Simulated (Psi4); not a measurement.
**S2 (sulfur dimer) at UOMP2/6-311+G(d,p)**

What is the vertical electron affinity of S2 (sulfur dimer) at UOMP2/6-311+G**? 

The calculation is run with Psi4 1.11.

**Experimental background.**

Reference works put the equilibrium bond length of gaseous S₂ at 1.889 Å [7] and, rounded, 1.89 Å [8]. The harmonic stretching constant is 725.68 cm⁻¹ for ³²S₂ [7], with 725.6 cm⁻¹ also tabulated [8]; both are harmonic constants, not observed fundamentals. For dissociation into two sulfur atoms, compilations give 102.6 kcal/mol at 298 K [4], a figure that recurs as the S–S bond energy [5], and a D₀ of 4.38 eV [6]. D₀ is counted from the lowest vibrational level to ground-state atoms. A well depth calculated without spin-orbit coupling should therefore exceed it by about 0.09 eV, half from zero-point energy and half from the spin-orbit splitting of the atoms. The compiled enthalpy of formation of the gas is 30.80 ± 0.2 kcal/mol at 0 K [1] and 31.02 kcal/mol at 298.15 K, the latter relative to rhombic sulfur [2]; a third table has 129.03 kJ/mol [3], which falls between them. These enthalpies involve the solid element as well as the molecule, so the dissociation energy is the more direct comparison for a molecular calculation.

The first ionisation energy is compiled as 9.36 eV [9] and 9.4 eV [8], while a photoelectron value of 9.38 eV is quoted from earlier work [10]. The compiled electron affinity is 1.66 eV [11]. Double ionisation was measured by electron-ion coincidence spectroscopy on an effusive vapour from heated HgS, with ion selection used to exclude mercury contamination [10]. Spectra taken at photon energies of 40.81 and 90 eV were very similar and place vertical double ionisation at 27.3 ± 0.8 eV, leading to the ¹Σg⁺ state formed by removing the two outermost πg electrons [10]. By comparison with calculations, the next two dication states were assigned as 1 ³Σu⁺, a weak shoulder with an energy of 28.8 ± 0.8 eV, and 1 ³Δu, a stronger peak near 30.0 ± 0.8 eV [10]. In the charge-separated channel, which yields S⁺ + S⁺, the most prominent feature lies at 30.9 ± 0.8 eV and was identified as 1 ³Πg [10]. The error ranges of neighbouring dication states overlap.

Sources

[1] a printed reference work, on enthalpies of formation of small gas molecules
[2] a printed reference work, on heats and free energies of formation of compounds
[3] a printed reference work, on thermochemical and exergy tables of inorganic chemicals
[4] a printed reference work, on bond dissociation energies of gaseous molecules
[5] a printed reference work, on lone pairs, electronegativity and diatomic bond energies
[6] a printed reference work, on spectroscopic constants of diatomic molecules
[7] a printed reference work, on spectroscopic constants of diatomic molecules
[8] a printed reference work, on atomic polarizabilities and spectroscopic constants of diatomic molecules
[9] a printed reference work, on ionic radii, ionisation potentials and electron affinities
[10] "An experimental and theoretical characterization of the electronic structure of doubly ionised disulfur" (2022, doi:10.1038/s41598-022-16327-8)
[11] a printed reference work, on molecular dipole moments, polarizabilities and electron affinities

The runs below aren't set against these values.

## 1. The molecule

The species is S2 (2 atoms), meant as a triplet with charge 0. As SMILES, `S=S`. Geometry: the measured bond length.

Bond lengths: S1–S2 1.889 Å.

## 2. Energy and gradient at UOMP2/6-311+G(d,p)

Contents of s2.xyz:

```xyz
2
S2
S      0.000000     0.000000     0.000000
S      0.000000     0.000000     1.889200
```

Contents of calc.py:

```python
import psi4

psi4.set_memory(1600000000)
psi4.set_num_threads(1)
psi4.core.set_output_file('output.dat', False)

with open('s2.xyz') as f:
    atoms = ''.join(f.readlines()[2:])
geom = psi4.geometry('0 3\n' + atoms + '')

psi4.set_options(dict(basis='6-311+G**', reference='uhf', scf_type='pk', mp2_type='conv'))

e_tot = psi4.gradient("omp2")
print('gradient / Eh bohr^-1')
print(e_tot.np.round(6))
```

Launch:

```sh
$ python calc.py
```

output.dat:

```text
[...]
  Running in d2h symmetry.
[...]
  Nuclear repulsion =   71.707265472962092
[...]
  Multiplicity = 3
[...]
  Nalpha       = 17
  Nbeta        = 15
[...]
    Number of basis functions: 60
[...]
   @UHF iter   1:  -795.04209649884888   -3.96663e-01   1.05813e-02 DIIS/ADIIS
[...]
   @UHF iter  14:  -795.06233097813686    5.68434e-13   2.19786e-11 DIIS
[...]
   @S^2 Observed:                2.029423487E+00
[...]
    Orbital Energies [Eh]
    ---------------------
    Alpha Occupied:
       1Ag   -92.023142     1B1u  -92.023139     2Ag    -9.024295
       2B1u   -9.023973     1B2u   -6.711409     1B3u   -6.711409
       1B3g   -6.711335     1B2g   -6.711335     3Ag    -6.702540
       3B1u   -6.701543     4Ag    -1.129087     4B1u   -0.869628
       2B3u   -0.544712     2B2u   -0.544712     5Ag    -0.538933
       2B2g   -0.382485     2B3g   -0.382485
    Alpha Virtual:
       5B1u    0.064772     6Ag     0.080640     3B2u    0.091533
       3B3u    0.091533     7Ag     0.119883     3B2g    0.122319
       3B3g    0.122319     6B1u    0.157905     7B1u    0.202000
[...]
  @UHF Final Energy:  -795.06233097813686
   => Energetics <=
    Nuclear Repulsion Energy =             71.7072654729620922
    One-Electron Energy =               -1241.5305001804572385
    Two-Electron Energy =                 374.7609037293583469
    Total Energy =                       -795.0623309781368562
  UHF NO Occupations:
  HONO-2 :    2B3u 1.9949669
  HONO-1 :    2B3g 1.0000000
[...]
 Multipole Moments:
 ------------------------------------------------------------------------------------
     Multipole            Electronic (a.u.)      Nuclear  (a.u.)        Total (a.u.)
 ------------------------------------------------------------------------------------
 L = 1.  Multiply by 2.5417464519 to convert [e a0] to [Debye]
 Dipole X            :          0.0000000            0.0000000            0.0000000
 Dipole Y            :          0.0000000            0.0000000            0.0000000
 Dipole Z            :          0.0000000            0.0000000            0.0000000
 Magnitude           :                                                    0.0000000
[...]
	SCS-MP2 Total Energy (a.u.)        :  -795.51840282505566
	SOS-MP2 Total Energy (a.u.)        :  -795.50842950670312
[...]
	MP2 Total Energy (a.u.)            :  -795.54414190379225
[...]
	SCS-OMP2 Total Energy (a.u.)       :  -795.52293498651454
	SOS-OMP2 Total Energy (a.u.)       :  -795.47724349384805
[...]
	OMP2 Total Energy (a.u.)           :  -795.54414190381397
[...]
```

The script printed:

```text
gradient / Eh bohr^-1
[[ 0.        0.        0.023025]
 [ 0.        0.       -0.023025]]
```

Run time: 9.6 s. Hardware: 1 thread of AMD EPYC 7B13 (Zen 3), shared host; peak memory 0.21 GiB.

## 3. The doublet anion

Contents of input.json:

```json
{
 "schema_name": "qcschema_input",
 "schema_version": 1,
 "molecule": {
  "schema_name": "qcschema_molecule",
  "schema_version": 2,
  "symbols": ["S", "S"],
  "geometry": [0.0, 0.0, 0.0, 0.0, 0.0, 3.57007059],
  "molecular_charge": -1,
  "molecular_multiplicity": 2
 },
 "driver": "gradient",
 "model": {
  "method": "omp2",
  "basis": "6-311+G**"
 },
 "keywords": {
  "reference": "uhf",
  "scf_type": "pk",
  "mp2_type": "conv"
 }
}
```

Launch:

```sh
$ psi4 --qcschema input.json -n 1 --memory 1600MB
```

stdout:

```text
[...]
  Running in d2h symmetry.
[...]
  Nuclear repulsion =   71.707265597793125
[...]
  Multiplicity = 2
[...]
  Nalpha       = 17
  Nbeta        = 16
[...]
    Number of basis functions: 60
[...]
   @UHF iter   1:  -795.04870421595433   -4.03271e-01   1.35312e-02 ADIIS/DIIS
[...]
   @UHF iter  15:  -795.09280720484378   -3.41061e-13   7.72981e-11 DIIS
[...]
   @S^2 Observed:                7.649211628E-01
[...]
    Orbital Energies [Eh]
    ---------------------
    Alpha Occupied:
       1Ag   -91.735624     1B1u  -91.735622     2Ag    -8.738898
       2B1u   -8.738583     1B3u   -6.427983     1B2g   -6.427905
       3Ag    -6.420357     3B1u   -6.419348     1B2u   -6.416513
       1B3g   -6.416434     4Ag    -0.845786     4B1u   -0.577959
       2B3u   -0.280524     5Ag    -0.270988     2B2u   -0.246502
       2B2g   -0.116837     2B3g   -0.078722
    Alpha Virtual:
       5B1u    0.205785     6Ag     0.228256     3B3u    0.234970
       3B2u    0.240324     3B2g    0.257342     3B3g    0.262299
       7Ag     0.291238     6B1u    0.349786     7B1u    0.388184
[...]
  @UHF Final Energy:  -795.09280720484378
   => Energetics <=
    Nuclear Repulsion Energy =             71.7072655977931248
    One-Electron Energy =               -1250.2803079007378528
    Two-Electron Energy =                 383.4802350981009909
    Total Energy =                       -795.0928072048436661
  UHF NO Occupations:
  HONO-2 :    4B1u 1.9986220
  HONO-1 :    2B3u 1.9950959
[...]
 Multipole Moments:
 ------------------------------------------------------------------------------------
     Multipole            Electronic (a.u.)      Nuclear  (a.u.)        Total (a.u.)
 ------------------------------------------------------------------------------------
 L = 1.  Multiply by 2.5417464519 to convert [e a0] to [Debye]
 Dipole X            :          0.0000000            0.0000000            0.0000000
 Dipole Y            :          0.0000000            0.0000000            0.0000000
 Dipole Z            :          0.0000000            0.0000000            0.0000000
 Magnitude           :                                                    0.0000000
[...]
	SCS-MP2 Total Energy (a.u.)        :  -795.55669354931683
	SOS-MP2 Total Energy (a.u.)        :  -795.54855305818057
[...]
	MP2 Total Energy (a.u.)            :  -795.57731944172076
[...]
	SCS-OMP2 Total Energy (a.u.)       :  -795.56026002069495
	SOS-OMP2 Total Energy (a.u.)       :  -795.51607553117537
[...]
	OMP2 Total Energy (a.u.)           :  -795.57731944170223
[...]
```

The result, in JSON:

```text
{
 "driver": "gradient",
 "model": {
  "method": "omp2",
  "basis": "6-311+G**"
 },
 "success": true,
 "return_result": [0.0, 0.0, 0.07582099705875578, 0.0, 0.0, -0.07582099705875578],
 "properties": {
  "calcinfo_nbasis": 60,
  "calcinfo_nmo": 60,
  "calcinfo_nalpha": 17,
  "calcinfo_nbeta": 16,
  "calcinfo_natom": 2,
  "nuclear_repulsion_energy": 71.70726559779312,
  "return_energy": -795.5773194417022,
  "return_gradient": [0.0, 0.0, 0.07582099705875578, 0.0, 0.0, -0.07582099705875578],
  "scf_one_electron_energy": -1250.2803079007379,
  "scf_two_electron_energy": 383.480235098101,
  "scf_dipole_moment": [0.0, 0.0, 0.0],
  "scf_total_energy": -795.0928072048438,
  "scf_iterations": 15,
  "mp2_same_spin_correlation_energy": -0.1295935934096434,
  "mp2_opposite_spin_correlation_energy": -0.35057373333661174,
  "mp2_singles_energy": 0.0,
  "mp2_doubles_energy": -0.4801673267462551,
  "mp2_correlation_energy": -0.4801673267454589,
  "mp2_total_energy": -795.5729745315892
 }
}
```

It took 9 s on 1 thread of AMD EPYC 7B13 (Zen 3), shared host; peak memory 0.21 GiB.

## 4. Summary of results

At UOMP2/6-311+G**:

| quantity | value |
| --- | --- |
| triplet S2: total energy | -795.54414 Eh |
| triplet S2: HOMO energy (Hartree–Fock orbitals) (highest over α and β) | -10.41 eV |
| triplet S2: LUMO energy (Hartree–Fock orbitals) (lowest over α and β) | -0.12 eV |
| triplet S2: correlation energy | -481.8 mEh |
| triplet S2: ⟨S²⟩ of the reference determinant | 2.029 |
| triplet S2: largest force on an atom | 1.184 eV/Å |
| doublet anion: total energy | -795.57732 Eh |
| doublet anion: HOMO energy (Hartree–Fock orbitals) (highest over α and β) | -1.71 eV |
| doublet anion: LUMO energy (Hartree–Fock orbitals) (lowest over α and β) | 5.60 eV |
| doublet anion: correlation energy | -484.5 mEh |
| doublet anion: ⟨S²⟩ of the reference determinant | 0.765 |
| doublet anion: largest force on an atom | 3.899 eV/Å |
| vertical electron affinity (to the doublet anion) | 0.903 eV |

In words: At fixed nuclei the extra electron is bound by 0.90 eV (20.8 kcal/mol). The largest force (triplet S2) is 1.18 eV/Å: the shape isn't a stationary point for this species at this level.
